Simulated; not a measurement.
# SnPt: elastic constants, part 2 of 2

Aim: for SnPt, tighten the relaxation for response calculations and compute the elastic constants.

DFT PBE, scalar-relativistic, plane waves, PAW. The steps go on from the part before.

## Step 3: Elastic constants, atoms relaxed

Input file input.yaml:

```yaml
crystal:
  lattice:
    - [4.1848138905, 0.0, 0.0]
    - [-2.0924069452, 3.6241551393, 0.0]
    - [0.0, 0.0, 5.5167623023]
  atoms:
    - { symbol: Sn, position: [0.3333333333, 0.6666666667, 0.25] }
    - { symbol: Sn, position: [0.6666666667, 0.3333333333, 0.75] }
    - { symbol: Pt, position: [0.0, 0.0, 0.0] }
    - { symbol: Pt, position: [0.0, 0.0, 0.5] }
basis:
  ecutwfc: 420
kpoints:
  mp_grid: { grid: [12, 12, 8] }
hamiltonian:
  xc: pbe
scf:
  occupations: { method: fermi_dirac, width: 0.15 }
output:
  forces: true
  stress: true
  eigenvalues: true
elastic:
  mode: relaxed_ion
  amplitude: 0.005
  stencil: two_point
```

Started as:

```console
$ dft run input.yaml --threads 2 --pin off --max-ram 5120MiB --backend cpu --events-out ev --progress --plain --runs-dir out
```

Standard output:

```text
Warning: RAYON_NUM_THREADS=2 ignored (pool sized by the plan → 2); use --threads N
band count auto-derived: 41 (N_el = 64.0; filled up to band 32; 39 by the electrons, moments and atoms)
Engine: dft, aarch64-unknown-linux-gnu
Pseudopotentials: kind: paw
Pseudopotential: Sn, paw, valence charge 14, recommended cutoff 420 eV (normal), Sn.paw
Pseudopotential: Pt, paw, valence charge 18, recommended cutoff 420 eV (normal), Pt.paw
Functional definition: PBE
  parameter kappa = 0.804
  parameter beta = 0.06672455060314922
  exchange = pbe_x(kappa = kappa, mu = beta*pi^2/3)
  correlation = pbe_c(beta = beta)
Crystal: 4 atoms, lattice volume = 83.670 Å³
Basis set: ecut = 420 eV, 1633 PW (Γ), exchange–correlation on 60×60×80 points (8 copies of the dense FFT grid, shifted against one another)
Bands: 41, of which v1, the nominal top of the filled ones, is band 32 counted from 1 (31 counted from 0)
Symmetry: 24 space group operations
Space group: P63/mmc (ITA 194), of the structure as read, at distance tolerance 4.4e-5 Å
k-points: 95 of 1152
Non-local potential: Sn, projectors of the file, l = 0: 2, l = 1: 2, l = 2: 2, l = 3: 2
Non-local potential: Pt, projectors of the file, l = 0: 3, l = 1: 2, l = 2: 2, l = 3: 1
PAW form: soft (Blöchl's): semilocal exchange-correlation on the pseudo side does not see the compensation charge
PAW one-centre angular grid: Sn, 590 points (default); XC on 64 Gauss nodes
PAW one-centre angular grid: Pt, 590 points (default); XC on 64 Gauss nodes
Initial density: superposition of atomic densities (neutral atoms: chi_scale 0, normalization atom), corrected by the library's trained network
Initial wavefunctions: pseudopotential atomic-orbital guess
Functional: x = pbe(κ = 0.804, μ = 0.2195149727645171), c = pbe(β = 0.06672455060314922)
SCF iter   1: F=—  HF=-37096.773961 eV  |F-HF|=—  |Δ(HF+E_count)|=         —  Δρ=2.48e-3  dr2=2.18e-3  ethr=1.77e-3  ⟨swp⟩=7.1  Hψ=16118  notcnv=0  defer=44
preconditioner: auto → LDOS  [metal: Δε(μ)=0.067 eV  Ē_g=16.537 eV  σ=0.150 eV  W_gap=0.11  n_scr=22 (ndim 8)  ℏωp=28.1 eV  f_vac=0.014  D(μ)=1.57/eV (n_scr^D=8)  β→1.0]
SCF iter   2: F=—  HF=-37096.774834 eV  |F-HF|=—  |Δ(HF+E_count)|=   8.74e-4  Δρ=5.77e-4  dr2=3.24e-4  ethr=3.41e-6  ⟨swp⟩=2.7  Hψ=7645  notcnv=0  defer=41
SCF iter   3: F=—  HF=-37096.774740 eV  |F-HF|=—  |Δ(HF+E_count)|=   9.39e-5  Δρ=1.62e-4  dr2=2.20e-5  ethr=5.05e-7  ⟨swp⟩=2.0  Hψ=6609  notcnv=0  defer=41
SCF iter   4: F=—  HF=-37096.774740 eV  |F-HF|=—  |Δ(HF+E_count)|=   2.46e-7  Δρ=4.51e-5  dr2=1.35e-6  ethr=3.44e-8  ⟨swp⟩=2.1  Hψ=5165  notcnv=0  defer=41
SCF iter   5: F=—  HF=-37096.774741 eV  |F-HF|=—  |Δ(HF+E_count)|=   5.47e-7  Δρ=6.59e-6  dr2=2.12e-8  ethr=2.11e-9  ⟨swp⟩=2.0  Hψ=6621  notcnv=0  defer=41
SCF iter   6: F=—  HF=-37096.774741 eV  |F-HF|=—  |Δ(HF+E_count)|=   2.33e-8  Δρ=1.86e-6  dr2=1.67e-9  ethr=3.31e-11  ⟨swp⟩=2.0  Hψ=6128  notcnv=0  defer=41
SCF iter   7: F=—  HF=-37096.774741 eV  |F-HF|=—  |Δ(HF+E_count)|=  8.00e-10  Δρ=3.45e-7  dr2=5.77e-11  ethr=2.61e-12  ⟨swp⟩=2.0  Hψ=6048  notcnv=0  defer=41
SCF iter   8: F=—  HF=-37096.774741 eV  |F-HF|=—  |Δ(HF+E_count)|=  9.46e-11  Δρ=5.79e-8  dr2=1.60e-12  ethr=9.02e-14 (applied; sched 1.00e-12)  ⟨swp⟩=2.0  Hψ=6055  notcnv=0  defer=65
SCF iter   9: F=-37096.774741 eV  HF=-37096.774741 eV  |F-HF|=1.46e-11  |Δ(HF+E_count)|=  7.28e-12  Δρ=5.31e-9  dr2=1.41e-14  ethr=1.00e-12  ⟨swp⟩=9.3  Hψ=16242  notcnv=0
SCF 1 converged in 9 iterations: F = -37096.774741 eV  dr2 = 1.41e-14
Crystal: 4 atoms, lattice volume = 83.251 Å³
Basis set: ecut = 420 eV, 1609 PW (Γ), exchange–correlation on 60×60×80 points (8 copies of the dense FFT grid, shifted against one another)
Symmetry: 8 space group operations
k-points: 215 of 1152
Initial density: handed on by an earlier stage of this run
Initial wavefunctions: pseudopotential atomic-orbital guess (no wavefunctions were taken with the density)
iter 1 solved again at ethr=2.57e-4 eV; its pass at ethr=3.10e-3 eV (dr2=1.65e-1 eV) is discarded
SCF iter   1: F=—  HF=-37096.825470 eV  |F-HF|=—  |Δ(HF+E_count)|=         —  Δρ=1.45e-2  dr2=1.66e-1  ethr=2.57e-4  ⟨swp⟩=1.4  Hψ=46363  notcnv=0
preconditioner: auto → LDOS  [metal: Δε(μ)=0.012 eV  Ē_g=16.481 eV  σ=0.150 eV  W_gap=0.02  n_scr=22 (ndim 8)  ℏωp=28.2 eV  f_vac=0.013  D(μ)=1.54/eV (n_scr^D=8)  β→1.0]
SCF iter   2: F=—  HF=-37096.809680 eV  |F-HF|=—  |Δ(HF+E_count)|=   1.58e-2  Δρ=1.22e-2  dr2=1.30e-1  ethr=2.57e-4  ⟨swp⟩=2.0  Hψ=17633  notcnv=0
SCF iter   3: F=—  HF=-37096.773437 eV  |F-HF|=—  |Δ(HF+E_count)|=   3.62e-2  Δρ=5.56e-4  dr2=1.07e-4  ethr=2.03e-4  ⟨swp⟩=2.9  Hψ=17745  notcnv=0  defer=2
SCF iter   4: F=—  HF=-37096.773457 eV  |F-HF|=—  |Δ(HF+E_count)|=   2.00e-5  Δρ=1.59e-4  dr2=1.77e-5  ethr=1.67e-7  ⟨swp⟩=2.0  Hψ=15570  notcnv=0  defer=2
SCF iter   5: F=—  HF=-37096.773458 eV  |F-HF|=—  |Δ(HF+E_count)|=   1.01e-6  Δρ=7.32e-5  dr2=3.68e-6  ethr=2.77e-8  ⟨swp⟩=2.1  Hψ=11270  notcnv=0  defer=2
SCF iter   6: F=—  HF=-37096.773462 eV  |F-HF|=—  |Δ(HF+E_count)|=   4.20e-6  Δρ=1.85e-5  dr2=2.72e-7  ethr=5.75e-9  ⟨swp⟩=2.0  Hψ=13691  notcnv=0  defer=2
SCF iter   7: F=—  HF=-37096.773462 eV  |F-HF|=—  |Δ(HF+E_count)|=   3.02e-8  Δρ=2.80e-6  dr2=4.62e-9  ethr=4.25e-10  ⟨swp⟩=2.2  Hψ=14014  notcnv=0  defer=2
SCF iter   8: F=—  HF=-37096.773462 eV  |F-HF|=—  |Δ(HF+E_count)|=   2.75e-9  Δρ=7.50e-7  dr2=4.68e-10  ethr=7.22e-12  ⟨swp⟩=2.2  Hψ=14366  notcnv=0  defer=2
SCF iter   9: F=—  HF=-37096.773462 eV  |F-HF|=—  |Δ(HF+E_count)|=  5.82e-11  Δρ=1.27e-7  dr2=8.44e-12  ethr=7.31e-13 (applied; sched 1.00e-12)  ⟨swp⟩=2.0  Hψ=13714  notcnv=0  defer=57
SCF iter  10: F=—  HF=-37096.773462 eV  |F-HF|=—  |Δ(HF+E_count)|=  7.28e-12  Δρ=2.01e-8  dr2=1.61e-13  ethr=1.32e-14 (applied; sched 1.00e-12)  ⟨swp⟩=2.0  Hψ=13728  notcnv=0  defer=282
SCF iter  11: F=-37096.773462 eV  HF=-37096.773462 eV  |F-HF|=1.46e-11  |Δ(HF+E_count)|=    0.00e0  Δρ=4.92e-9  dr2=9.48e-15  ethr=1.00e-12  ⟨swp⟩=4.0  Hψ=26648  notcnv=0
SCF 2 converged in 11 iterations: F = -37096.773462 eV  dr2 = 9.48e-15
relax step   1: F+E_penalty+E_count = -37096.77346186 eV  Δ(F+E_penalty+E_count) = +0.000e0 eV  max|allowed force component| = 4.080e-2 eV/Å  Δτ_max = 0.0000 Å  (11 SCF iters, accepted)
Initial wavefunctions: those handed on with the density
iter 1 solved again at ethr=3.50e-7 eV; its pass at ethr=3.10e-3 eV (dr2=2.24e-4 eV) is discarded
SCF iter   1: F=—  HF=-37096.773543 eV  |F-HF|=—  |Δ(HF+E_count)|=         —  Δρ=7.35e-4  dr2=2.29e-4  ethr=3.50e-7  ⟨swp⟩=2.1  Hψ=35254  notcnv=0  defer=6
preconditioner: auto → LDOS  [metal: Δε(μ)=0.002 eV  Ē_g=16.572 eV  σ=0.150 eV  W_gap=0.00  n_scr=22 (ndim 8)  ℏωp=28.2 eV  f_vac=0.013  D(μ)=1.57/eV (n_scr^D=8)  β→1.0]
SCF iter   2: F=—  HF=-37096.773552 eV  |F-HF|=—  |Δ(HF+E_count)|=   8.88e-6  Δρ=4.57e-4  dr2=2.05e-4  ethr=3.50e-7  ⟨swp⟩=2.0  Hψ=13651  notcnv=0  defer=6
SCF iter   3: F=—  HF=-37096.773462 eV  |F-HF|=—  |Δ(HF+E_count)|=   8.96e-5  Δρ=5.64e-5  dr2=1.53e-6  ethr=3.21e-7  ⟨swp⟩=2.0  Hψ=13336  notcnv=0  defer=6
SCF iter   4: F=—  HF=-37096.773464 eV  |F-HF|=—  |Δ(HF+E_count)|=   2.00e-6  Δρ=6.54e-6  dr2=1.81e-8  ethr=2.39e-9  ⟨swp⟩=2.0  Hψ=13942  notcnv=0  defer=6
SCF iter   5: F=—  HF=-37096.773464 eV  |F-HF|=—  |Δ(HF+E_count)|=   2.15e-8  Δρ=1.39e-6  dr2=1.09e-9  ethr=2.83e-11  ⟨swp⟩=2.1  Hψ=12168  notcnv=0  defer=6
SCF iter   6: F=—  HF=-37096.773464 eV  |F-HF|=—  |Δ(HF+E_count)|=  1.89e-10  Δρ=2.73e-7  dr2=5.07e-11  ethr=1.71e-12  ⟨swp⟩=2.3  Hψ=13300  notcnv=0  defer=6
SCF iter   7: F=—  HF=-37096.773464 eV  |F-HF|=—  |Δ(HF+E_count)|=  3.64e-11  Δρ=1.36e-7  dr2=1.58e-11  ethr=7.92e-14 (applied; sched 1.00e-12)  ⟨swp⟩=2.0  Hψ=14992  notcnv=0  defer=266
SCF iter   8: F=-37096.773464 eV  HF=-37096.773464 eV  |F-HF|=7.28e-12  |Δ(HF+E_count)|=  1.46e-11  Δρ=1.24e-8  dr2=6.94e-14  ethr=1.00e-12  ⟨swp⟩=3.7  Hψ=36516  notcnv=0
SCF 3 converged in 8 iterations: F = -37096.773464 eV  dr2 = 6.94e-14
relax step   2: F+E_penalty+E_count = -37096.77346404 eV  Δ(F+E_penalty+E_count) = -2.177e-6 eV  max|allowed force component| = 4.096e-2 eV/Å  Δτ_max = 0.0106 Å  (8 SCF iters, accepted)
SCF iter   1: F=—  HF=-37096.773696 eV  |F-HF|=—  |Δ(HF+E_count)|=         —  Δρ=3.68e-4  dr2=5.75e-5  ethr=9.00e-7  ⟨swp⟩=7.7  Hψ=29051  notcnv=0  defer=269
preconditioner: auto → LDOS  [metal: Δε(μ)=0.007 eV  Ē_g=16.571 eV  σ=0.150 eV  W_gap=0.01  n_scr=22 (ndim 8)  ℏωp=28.2 eV  f_vac=0.013  D(μ)=1.57/eV (n_scr^D=8)  β→1.0]
SCF iter   2: F=—  HF=-37096.773698 eV  |F-HF|=—  |Δ(HF+E_count)|=   2.14e-6  Δρ=2.29e-4  dr2=5.13e-5  ethr=8.98e-8  ⟨swp⟩=2.0  Hψ=15621  notcnv=0  defer=259
SCF iter   3: F=—  HF=-37096.773677 eV  |F-HF|=—  |Δ(HF+E_count)|=   2.10e-5  Δρ=2.81e-5  dr2=3.85e-7  ethr=8.01e-8  ⟨swp⟩=2.0  Hψ=13297  notcnv=0  defer=259
SCF iter   4: F=—  HF=-37096.773679 eV  |F-HF|=—  |Δ(HF+E_count)|=   2.08e-6  Δρ=3.41e-6  dr2=4.83e-9  ethr=6.02e-10  ⟨swp⟩=2.0  Hψ=13933  notcnv=0  defer=259
SCF iter   5: F=—  HF=-37096.773679 eV  |F-HF|=—  |Δ(HF+E_count)|=   5.36e-9  Δρ=7.23e-7  dr2=2.82e-10  ethr=7.55e-12  ⟨swp⟩=2.2  Hψ=13251  notcnv=0  defer=259
SCF iter   6: F=—  HF=-37096.773679 eV  |F-HF|=—  |Δ(HF+E_count)|=  5.09e-11  Δρ=1.22e-7  dr2=8.56e-12  ethr=4.41e-13 (applied; sched 1.00e-12)  ⟨swp⟩=3.0  Hψ=16727  notcnv=0  defer=263
SCF iter   7: F=—  HF=-37096.773679 eV  |F-HF|=—  |Δ(HF+E_count)|=  7.28e-12  Δρ=4.89e-8  dr2=1.60e-12  ethr=1.34e-14 (applied; sched 1.00e-12)  ⟨swp⟩=2.0  Hψ=13743  notcnv=0  defer=271
SCF iter   8: F=-37096.773679 eV  HF=-37096.773679 eV  |F-HF|=0.00e0  |Δ(HF+E_count)|=    0.00e0  Δρ=6.33e-9  dr2=2.10e-14  ethr=1.00e-12  ⟨swp⟩=3.0  Hψ=37218  notcnv=0
SCF 4 converged in 8 iterations: F = -37096.773679 eV  dr2 = 2.10e-14
relax step   3: F+E_penalty+E_count = -37096.77367879 eV  Δ(F+E_penalty+E_count) = -2.148e-4 eV  max|allowed force component| = 2.715e-4 eV/Å  Δτ_max = 0.0053 Å  (8 SCF iters, accepted)
[... from here on, the SCF cycles and remarks between the steps are left out ...]
relax step   4: F+E_penalty+E_count = -37096.77367880 eV  Δ(F+E_penalty+E_count) = -9.532e-9 eV  max|allowed force component| = 1.813e-6 eV/Å  Δτ_max = 0.0000 Å  (5 SCF iters, accepted)
relax step   1: F+E_penalty+E_count = -37096.77347651 eV  Δ(F+E_penalty+E_count) = +0.000e0 eV  max|allowed force component| = 3.851e-2 eV/Å  Δτ_max = 0.0000 Å  (11 SCF iters, accepted)
relax step   2: F+E_penalty+E_count = -37096.77367654 eV  Δ(F+E_penalty+E_count) = -2.000e-4 eV  max|allowed force component| = 1.776e-3 eV/Å  Δτ_max = 0.0050 Å  (8 SCF iters, accepted)
relax step   3: F+E_penalty+E_count = -37096.77367697 eV  Δ(F+E_penalty+E_count) = -4.299e-7 eV  max|allowed force component| = 1.189e-5 eV/Å  Δτ_max = 0.0002 Å  (6 SCF iters, accepted)
relax step   1: F+E_penalty+E_count = -37096.77438446 eV  Δ(F+E_penalty+E_count) = +0.000e0 eV  max|allowed force component| = 3.825e-4 eV/Å  Δτ_max = 0.0000 Å  (10 SCF iters, accepted)
relax step   2: F+E_penalty+E_count = -37096.77438446 eV  Δ(F+E_penalty+E_count) = -5.239e-10 eV  max|allowed force component| = 3.774e-4 eV/Å  Δτ_max = 0.0001 Å  (6 SCF iters, accepted)
relax step   3: F+E_penalty+E_count = -37096.77438448 eV  Δ(F+E_penalty+E_count) = -1.891e-8 eV  max|allowed force component| = 1.160e-6 eV/Å  Δτ_max = 0.0001 Å  (5 SCF iters, accepted)
relax step   1: F+E_penalty+E_count = -37096.77438446 eV  Δ(F+E_penalty+E_count) = +0.000e0 eV  max|allowed force component| = 3.825e-4 eV/Å  Δτ_max = 0.0000 Å  (10 SCF iters, accepted)
relax step   2: F+E_penalty+E_count = -37096.77438446 eV  Δ(F+E_penalty+E_count) = -5.166e-10 eV  max|allowed force component| = 3.774e-4 eV/Å  Δτ_max = 0.0001 Å  (6 SCF iters, accepted)
SCF iter   1: F=—  HF=-37096.774384 eV  |F-HF|=—  |Δ(HF+E_count)|=         —  Δρ=3.49e-6  dr2=5.26e-9  ethr=8.02e-11  ⟨swp⟩=7.5  Hψ=57889  notcnv=0  defer=1
SCF iter   2: F=—  HF=-37096.774384 eV  |F-HF|=—  |Δ(HF+E_count)|=   9.63e-7  Δρ=2.24e-6  dr2=4.90e-9  ethr=8.21e-12  ⟨swp⟩=2.0  Hψ=23297  notcnv=0  defer=1
SCF iter   3: F=—  HF=-37096.774384 eV  |F-HF|=—  |Δ(HF+E_count)|=   2.12e-9  Δρ=2.79e-7  dr2=3.36e-11  ethr=7.66e-12  ⟨swp⟩=2.0  Hψ=19778  notcnv=0  defer=1
SCF iter   4: F=—  HF=-37096.774384 eV  |F-HF|=—  |Δ(HF+E_count)|=  7.28e-12  Δρ=3.46e-8  dr2=5.24e-13  ethr=5.25e-14 (applied; sched 1.00e-12)  ⟨swp⟩=2.0  Hψ=20638  notcnv=0  defer=9
SCF iter   5: F=-37096.774384 eV  HF=-37096.774384 eV  |F-HF|=2.18e-11  |Δ(HF+E_count)|=  1.46e-11  Δρ=9.63e-9  dr2=6.90e-14  ethr=1.00e-12  ⟨swp⟩=4.4  Hψ=40281  notcnv=0
SCF 19 converged in 5 iterations: F = -37096.774384 eV  dr2 = 6.90e-14
relax step   3: F+E_penalty+E_count = -37096.77438448 eV  Δ(F+E_penalty+E_count) = -1.892e-8 eV  max|allowed force component| = 1.160e-6 eV/Å  Δτ_max = 0.0001 Å  (5 SCF iters, accepted)
iter 1 solved again at ethr=1.00e-12 eV; its pass at ethr=3.10e-3 eV (dr2=3.66e-12 eV) is discarded
SCF iter   1: F=—  HF=-37096.774384 eV  |F-HF|=—  |Δ(HF+E_count)|=         —  Δρ=1.80e-7  dr2=4.67e-12  ethr=1.00e-12  ⟨swp⟩=2.0  Hψ=56615  notcnv=0
SCF iter   2: F=—  HF=-37096.774384 eV  |F-HF|=—  |Δ(HF+E_count)|=   9.62e-7  Δρ=1.88e-7  dr2=7.28e-12  ethr=7.29e-15 (applied; sched 1.00e-12)  ⟨swp⟩=3.2  Hψ=33807  notcnv=0
SCF iter   3: F=—  HF=-37096.774384 eV  |F-HF|=—  |Δ(HF+E_count)|=  7.28e-12  Δρ=9.65e-8  dr2=1.17e-12  ethr=1.14e-14 (applied; sched 1.00e-12)  ⟨swp⟩=2.1  Hψ=15061  notcnv=0
SCF iter   4: F=—  HF=-37096.774384 eV  |F-HF|=—  |Δ(HF+E_count)|=  7.28e-12  Δρ=6.94e-8  dr2=7.56e-13  ethr=1.83e-15 (applied; sched 1.00e-12)  ⟨swp⟩=1.0  Hψ=13120  notcnv=0
SCF iter   5: F=—  HF=-37096.774384 eV  |F-HF|=—  |Δ(HF+E_count)|=  1.46e-11  Δρ=3.54e-8  dr2=1.87e-13  ethr=1.18e-15 (applied; sched 1.00e-12)  ⟨swp⟩=1.8  Hψ=13529  notcnv=0
SCF iter   6: F=-37096.774384 eV  HF=-37096.774384 eV  |F-HF|=7.28e-12  |Δ(HF+E_count)|=  7.28e-12  Δρ=2.93e-9  dr2=1.74e-15  ethr=1.00e-12  ⟨swp⟩=4.0  Hψ=38358  notcnv=0
SCF 20 converged in 6 iterations: F = -37096.774384 eV  dr2 = 1.74e-15
SCF converged after 9 iterations
Free energy (F): -37096.774741 eV
Harris-Foulkes:  -37096.774741 eV  (|F-HF|=1.46e-11)
Internal energy: -37096.657617 eV  (E = F + TS)
E sigma→0 (E₀):  -37096.716179 eV
Entropy (-TS):   -0.117124 eV (-29.281 meV/atom)
Fermi energy:    15.349732 eV
--- Per-component energies (eV) ---
  E_band       = -588.767031
  E_kinetic    = 1652.669247
  E_local      = -5653.465243  (includes V_loc(G=0)·N_el)
  E_nonlocal   = 335.740477
  E_hartree    = 2586.594679
  E_xc         = -1288.544869
  E_vxc        = -798.192841  (∫ρ·V_xc dr)
  E_paw        = -27187.419136  (= ΣΔE_a)
  E_vpaw       = -1298.708407  (= ΣTr[D̂ρ^β])
  E_aug_tail   = 0.000377  (compensation charges beyond the density's cutoff)
  E_ewald      = -7542.233149
  E_smearing   = -0.117124  (= −TS)
  E_closure    = 0.000000  (closes the sum)
  Σ components = -37096.774741   (vs F -37096.774741, Δ=0.00e0)
--- Forces (eV/Å), atoms counted from 1 ---
  atom   1  Sn     0.00000000    -0.00000000     0.00000000
  atom   2  Sn    -0.00000000     0.00000000     0.00000000
  atom   3  Pt     0.00000000    -0.00000000    -0.00000000
  atom   4  Pt     0.00000000    -0.00000000     0.00000000
  max |Σ_I F_I| component: 1.16e-18 eV/Å
--- Stress (GPa, compression-positive) ---
       -0.001925       0.000000       0.000000
       -0.000000      -0.001925       0.000000
        0.000000       0.000000      -0.003153
  P = ⅓ Tr σ = -0.0023 GPa (-0.023 kbar)
--- Band table (eV; the first three rows and the last of 95) ---
  k-point 0: bands = ["-83.1609", "-83.1486", "-37.6129", "-37.3744", "-37.3744", "-37.3489", "-37.3489", "-37.3457", "-6.1864", "-6.1864", "-6.1421", "-6.1355", "-6.1355", "-6.1269", "-6.1222", "-6.1222", "-6.1067", "-6.1067", "4.3768", "9.0573", "9.5158", "9.9744", "10.2830", "10.2830", "11.4159", "11.4159", "12.2855", "12.2855", "13.5259", "13.5259", "16.5223", "17.0697", "17.0697", "19.0900", "20.0126", "20.3761", "20.3761", "20.6443", "21.9654", "21.9654", "24.0366"]
  k-point 1: bands = ["-83.1604", "-83.1491", "-37.6029", "-37.3734", "-37.3734", "-37.3560", "-37.3498", "-37.3498", "-6.1842", "-6.1842", "-6.1414", "-6.1367", "-6.1367", "-6.1273", "-6.1219", "-6.1219", "-6.1081", "-6.1081", "4.4651", "8.2388", "10.0850", "10.3385", "10.3474", "10.3474", "11.4655", "11.4655", "12.2027", "12.2027", "13.3558", "13.3558", "16.2405", "17.3014", "17.3014", "19.3503", "19.3658", "20.3231", "20.3231", "21.0508", "21.9899", "21.9899", "23.6454"]
  k-point 2: bands = ["-83.1591", "-83.1504", "-37.5743", "-37.3853", "-37.3707", "-37.3707", "-37.3526", "-37.3526", "-6.1777", "-6.1777", "-6.1405", "-6.1405", "-6.1395", "-6.1287", "-6.1213", "-6.1213", "-6.1116", "-6.1116", "4.7270", "7.2993", "10.4036", "10.5362", "10.5362", "11.2003", "11.6116", "11.6116", "11.9655", "11.9655", "12.9682", "12.9682", "15.7476", "17.8697", "17.8697", "18.3336", "19.9457", "20.1445", "20.1445", "21.4667", "22.0644", "22.0644", "23.0008"]
  k-point 94: bands = ["-83.1547", "-83.1547", "-37.4801", "-37.4801", "-37.3631", "-37.3631", "-37.3627", "-37.3627", "-6.1638", "-6.1638", "-6.1517", "-6.1517", "-6.1188", "-6.1188", "-6.1174", "-6.1174", "-6.1060", "-6.1060", "7.5252", "7.5252", "10.4426", "10.4426", "10.5496", "10.5496", "11.5282", "11.5282", "12.1439", "12.1439", "12.2884", "12.2884", "13.9190", "13.9190", "14.3424", "14.3424", "21.4567", "21.4567", "22.5250", "22.5250", "23.1381", "23.1381", "25.2086"]
--- Elastic constants: 3 strain directions × 2 members + reference (group order 24) ---
  dense FFT box of the reference and of every strained cell: 30×30×40
  strains applied: 11, 33, 23; error gains: componentwise 1.00 (the most a stress slope's error grows in a printed constant), spectral 1.41 (1 for all six strains in a standard setting)
  C = ∂σ_k/∂η_j (tension-positive GPa; Voigt order 11 22 33 23 13 12):
       162.527    114.912     79.641      0.000      0.000      0.000
       114.912    162.527     79.641      0.000      0.000      0.000
        79.627     79.627    265.206      0.000      0.000      0.000
         0.000      0.000      0.000     53.674      0.000      0.000
         0.000      0.000      0.000      0.000     53.674      0.000
        -0.000     -0.000     -0.000      0.000      0.000     23.807
  reference stress σ⁰ (GPa):      0.002      0.002      0.003     -0.000     -0.000      0.000
  C* (energy form; C + prestress term) asymmetry max|C*_kj − C*_jk| = 1.328e-2 GPa — a small one proves nothing (zero by symmetry where the batch's group is 432, −43m or m−3m); a large one is finite-difference/SCF noise where every solve meets its electron count
  moduli (Voigt/Reuss/Hill, GPa): K = 126.51/124.45/125.48   G = 47.30/37.39/42.34   E = 114.19   ν = 0.348
  mechanically stable: yes (min eigenvalue of sym C = 23.81 GPa)
  the stresses are not corrected for the forces that the relaxations left standing (`elastic.f_tol`)
  strain η (Voigt 11):  stress-route row diagonal C_11 = 162.53 GPa, energy-path curvature d²(F+E_count+ΔE)/dδ²/Ω₀ = 162.55 GPa
         δ    σ_11 (GPa)             F (eV)   n_scf  n_hpsi   n_pw
    -5.000e-3      -0.8184      -37096.7736788       6  122498   1648   relax 4 steps, max|allowed force component| 1.81e-6 eV/Å
     5.000e-3       0.8069      -37096.7736770       6  122004   1660   relax 3 steps, max|allowed force component| 1.19e-5 eV/Å
  strain η (Voigt 33):  stress-route row diagonal C_33 = 265.21 GPa, energy-path curvature d²(F+E_count+ΔE)/dδ²/Ω₀ = 265.20 GPa
         δ    σ_33 (GPa)             F (eV)   n_scf  n_hpsi   n_pw
    -5.000e-3      -1.3626      -37096.7729820       8   71837   1642   relax 0 steps, max|allowed force component| 1.21e-17 eV/Å
     5.000e-3       1.2895      -37096.7730262       6   61679   1661   relax 0 steps, max|allowed force component| 2.31e-17 eV/Å
  strain η (Voigt 23):  stress-route row diagonal C_44 = 53.67 GPa, energy-path curvature d²(F+E_count+ΔE)/dδ²/Ω₀ = 53.68 GPa
         δ    σ_23 (GPa)             F (eV)   n_scf  n_hpsi   n_pw
    -5.000e-3      -0.2684      -37096.7743845       6  177425   1650   relax 3 steps, max|allowed force component| 1.16e-6 eV/Å
     5.000e-3       0.2684      -37096.7743845       6  177518   1650   relax 3 steps, max|allowed force component| 1.16e-6 eV/Å
```

Wall time 6.2 min (2 threads of an Arm CPU, shared host); peak memory 1 GiB.

Derived from the tensor and the density, 12.455 g/cm³, with v_l = √((B+4G/3)/ρ), v_t = √(G/ρ), v_m = [(2/v_t³+1/v_l³)/3]^(−1/3) and Θ = (ħ/k_B)·v_m·(6π²n/V)^(1/3):

| quantity | value |
| --- | --- |
| bulk modulus B | 125.5 GPa |
| shear modulus G | 42.3 GPa |
| B/G | 2.96 |
| universal anisotropy index | 1.34 |
| sound speeds v_l, v_t | 3822, 1844 m/s |
| Debye temperature Θ | 224 K |

Young's modulus by Cartesian direction:

```tsv
direction	E (GPa)
(1, 0, 0)	79
(0, 1, 0)	79
(0, 0, 1)	219
(1, 1, 0)	79
(1, 0, 1)	120
(0, 1, 1)	120
(1, 1, 1)	103
```

## Step 4: Outcome

The summary covers parts 1 to 2.

```
                    quantity             value
 C11, C12, C44 (relaxed-ion)  163, 115, 54 GPa
 C33, C13, C66 (relaxed-ion)   265, 80, 24 GPa
B, G, E (Hill) (relaxed-ion)  125, 42, 114 GPa
 Poisson ratio (relaxed-ion)              0.35
           Debye temperature             224 K
```

**Reading.** It is stable against strain: the least eigenvalue of C is 24 GPa. B/G = 2.96 lies over 1.75, which by Pugh's rule of thumb suggests ductile behaviour; Young's modulus ranges from about 79 to 219 GPa with direction. The runs treat Pt without spin-orbit coupling. A measured lattice constant c of SnPt is 5.439 Å (a printed reference work, data compilation); the calculated 5.517 Å misses it by +1.4 %. The calculation is for a static lattice.
